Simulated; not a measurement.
# BF3 (SMILES FB(F)F): one structure at several levels

The atoms stand at a structure displaced at random from a GFN2-xTB minimum. How far do the functionals agree with CCSD(T) there?

Method: single points in def2-TZVPP; program: unnamed code, Gaussian basis.

Correlated methods freeze the cores.

### Step 1. The system as given

4 atoms, charge 0, spin multiplicity 1.

Atoms are counted from 1 here; the program's logs count them from 0.

Bond lengths: F1–B2 1.361 Å, B2–F3 1.430 Å, B2–F4 1.398 Å. Angles: F1–B2–F3 112.5°, F1–B2–F4 125.7°, F3–B2–F4 121.7°.

As a file:

```xyz
4

F     0.6124    0.1333    1.2370
B     0.0941    0.0231   -0.0166
F    -0.2312   -1.3275   -0.3568
F    -0.2139    1.0885   -0.8675
```

### Step 2. CCSD(T)/def2-TZVPP

Input file run/in.yaml:

```yaml
crystal:
  periodic: [false, false, false]
  atoms:
    - {symbol: F, position_ang: [0.612400, 0.133300, 1.237000]}
    - {symbol: B, position_ang: [0.094100, 0.023100, -0.016600]}
    - {symbol: F, position_ang: [-0.231200, -1.327500, -0.356800]}
    - {symbol: F, position_ang: [-0.213900, 1.088500, -0.867500]}
basis:
  gaussian: {orbitals: def2-TZVPP}
correlation: {method: ccsd_t}
output: {forces: true}
```

No record of the launch command was kept for these runs.

### Step 3. PBE0-D4/def2-TZVPP

Edit run/in.yaml of step 2 so:

```diff
@@ -9,3 +9,3 @@
   gaussian: {orbitals: def2-TZVPP}
-correlation: {method: ccsd_t}
-output: {forces: true}
+hamiltonian: {xc: pbe0, dispersion: d4}
+output: {forces: true, orbitals: {seedname: orbitals}}
```

### Step 4. wB97M-V/def2-TZVPP

Edit run/in.yaml of step 3 so:

```diff
@@ -9,3 +9,3 @@
   gaussian: {orbitals: def2-TZVPP}
-hamiltonian: {xc: pbe0, dispersion: d4}
-output: {forces: true, orbitals: {seedname: orbitals}}
+hamiltonian: {xc: {name: wB97M-V}}
+output: {forces: true}
```

### Step 5. r2SCAN-D4/def2-TZVPP

Edit run/in.yaml of step 4 so:

```diff
@@ -9,3 +9,3 @@
   gaussian: {orbitals: def2-TZVPP}
-hamiltonian: {xc: {name: wB97M-V}}
+hamiltonian: {xc: r2scan, dispersion: d4}
 output: {forces: true}
```

### Step 6. PBE-D4/def2-TZVPP

Edit run/in.yaml of step 5 so:

```diff
@@ -9,3 +9,3 @@
   gaussian: {orbitals: def2-TZVPP}
-hamiltonian: {xc: r2scan, dispersion: d4}
+hamiltonian: {xc: pbe, dispersion: d4}
 output: {forces: true}
```

### Step 7. HSE06-D4/def2-TZVPP

Edit run/in.yaml of step 6 so:

```diff
@@ -9,3 +9,3 @@
   gaussian: {orbitals: def2-TZVPP}
-hamiltonian: {xc: pbe, dispersion: d4}
+hamiltonian: {xc: hse06, dispersion: d4}
 output: {forces: true}
```

### Step 8. wB97X-V/def2-TZVPP

Edit run/in.yaml of step 7 so:

```diff
@@ -9,3 +9,3 @@
   gaussian: {orbitals: def2-TZVPP}
-hamiltonian: {xc: hse06, dispersion: d4}
+hamiltonian: {xc: {name: wB97X-V}}
 output: {forces: true}
```

(Steps that only read results are left out.)

Before running it: what results should come out? Wanted: energy less free atoms, CCSD(T)/def2-TZVPP; RMS force component; RMS force error; HOMO and LUMO, PBE0-D4; T1 diagnostic.

As calculated:

```
                                  quantity                                                                                            value
energy less free atoms, CCSD(T)/def2-TZVPP                                                                                       -19.283 eV
                       RMS force component                                                             1.569 to 1.926 eV/Å over the methods
                           RMS force error  PBE0-D4 0.064, wB97M-V 0.057, r2SCAN-D4 0.047, PBE-D4 0.324, HSE06-D4 0.066, wB97X-V 0.069 eV/Å
                    HOMO and LUMO, PBE0-D4                                                                              -12.15 and -0.50 eV
                             T1 diagnostic                                                                                            0.014
```

Against CCSD(T) the functionals' energies less atoms differ by -1.224 to -0.354 eV, PBE-D4 by -1.224 eV. A larger basis would deepen the CCSD(T) value, while the functionals are nearly converged already, so the order here is not reliable. For forces r2SCAN-D4 does best and PBE-D4 worst. Frozen-core CCSD(T) forces in triple zeta carry basis errors of their own, and this is one geometry, so small gaps rank nothing.

**Sources of the measured values.**

Boron trifluoride is a planar molecule of $D_{3h}$ symmetry. A compiled B–F distance, obtained from electron diffraction and infrared data, is $1.313$ Å [8].

Compiled vibrational fundamentals for the isotopologue $^{10}$BF$_3$ are $888\ \mathrm{cm^{-1}}$ for $\nu_1$ ($A_1'$), $718\ \mathrm{cm^{-1}}$ for $\nu_2$ ($A_2''$), $1505\ \mathrm{cm^{-1}}$ for $\nu_3$ ($E'$) and $482\ \mathrm{cm^{-1}}$ for $\nu_4$ ($E'$) [6]. In absolute terms the boron mass matters most for $\nu_3$, which lies some $50\ \mathrm{cm^{-1}}$ lower in the more abundant $^{11}$BF$_3$, whereas $\nu_1$ leaves the boron atom at rest and is almost unaffected. Compared with a static calculation, vibrational averaging lengthens the bond by a few thousandths of an ångström, and anharmonicity places the fundamentals about 1–2 % below the harmonic wavenumbers.

The compiled enthalpy of formation of the gas from the elements is $-271.082\ \mathrm{kcal\,mol^{-1}}$ at 0 K [1] and $-1135.95 \pm 0.8\ \mathrm{kJ\,mol^{-1}}$ at 298.15 K [2]. The standard molar entropy of the gas at 298.15 K is given as $254.12\ \mathrm{J\,mol^{-1}\,K^{-1}}$ [5].

Compiled ionisation energies from ultraviolet photoelectron spectroscopy cover four bands. The first, assigned to $1a_2'$, has an adiabatic energy of $15.57 \pm 0.02$ eV and a vertical energy of $15.95 \pm 0.02$ eV [4]. In the same order, the values are $16.30 \pm 0.01$ and $16.67 \pm 0.01$ eV for $1e''$, $16.92 \pm 0.01$ and $17.14 \pm 0.01$ eV for $3e'$, and $18.98 \pm 0.01$ and $19.13 \pm 0.02$ eV for $1a_2''$ [4]. The assignment of the first three bands is disputed: another study gives them to $3e'$, $1a_2'$ and $1e''$, in that order [4]. The gap between adiabatic and vertical energies narrows from $0.38$ eV in the first band to $0.15$ eV in the last.

Vacuum-ultraviolet absorption was measured with synchrotron radiation on gas enriched in $^{10}$B, at pressures up to 101 kPa; the uncertainty of $\pm 0.25$ nm on each peak reflects the spectrometer resolution [3]. The absorption in this range is very weak. Peaks occur at $137.88$, $139.41$ and $140.76$ nm in one band, and at $154.56$, $157.37$ and $159.95$ nm in a second [3]. A third band has peaks at $193.97$, $195.59$, $197.04$, $198.62$, $200.16$, $201.70$ and $203.37$ nm, tentatively read as a vibrational series of a transition that changes the molecular symmetry [3]. Neighbouring peaks in this band are about $0.05$ eV apart; if the reading is right, they mark vibronic levels, and no single one gives the vertical excitation energy. At shorter wavelengths, earlier work quoted in the same paper found its longest-wavelength distinctive feature at 95 nm, with a peak cross section of 45 Mb [3].

The compiled average dipole polarizability of the ground state is $3.31 \times 10^{-24}\ \mathrm{cm^3}$ [7]. This is well above the usual electronic polarizability, about $2.4 \times 10^{-24}\ \mathrm{cm^3}$, and is unsuited to comparison with a purely electronic result.

Compiled nuclear magnetic resonance data give a $^{19}$F shift of $-131$ ppm relative to CFCl$_3$, a $^{11}$B shift of $10$ ppm relative to Et$_2$O·BF$_3$, and a one-bond $^{11}$B–$^{19}$F coupling of $15$ Hz [9].

Sources

[1] a printed reference work, on thermochemical data of barium, beryllium, bismuth, boron compounds
[2] a printed reference work, on standard thermochemical values of elements and compounds
[3] "High-resolution, vacuum-ultraviolet absorption spectrum of boron trifluoride" (2014, arXiv:1410.4737)
[4] a printed reference work, on ultraviolet photoelectron ionization energies of small molecules
[5] a printed reference work, on thermodynamic functions of common elements and compounds
[6] a printed reference work, on vibrational frequencies of planar XY3 molecules and ions
[7] a printed reference work, on average electric dipole polarizabilities of molecules
[8] a printed reference work, on gas-phase structures of small inorganic molecules
[9] a printed reference work, on NMR chemical shifts and coupling constants of heteronuclei

Timing: 7 timed runs behind this (inputs of 4 atoms) needed 0.55 to 35 s of wall time each (median 1.1 s), on 4 threads (processor not recorded). Among them: PBE-D4/def2-TZVPP, 0.55 s; r2SCAN-D4/def2-TZVPP, 1.1 s; PBE0-D4/def2-TZVPP, 1.1 s; wB97X-V/def2-TZVPP, 1.6 s; wB97M-V/def2-TZVPP, 2 s; CCSD(T)/def2-TZVPP, 35 s. This isn't a like-for-like benchmark. The program was a development build.
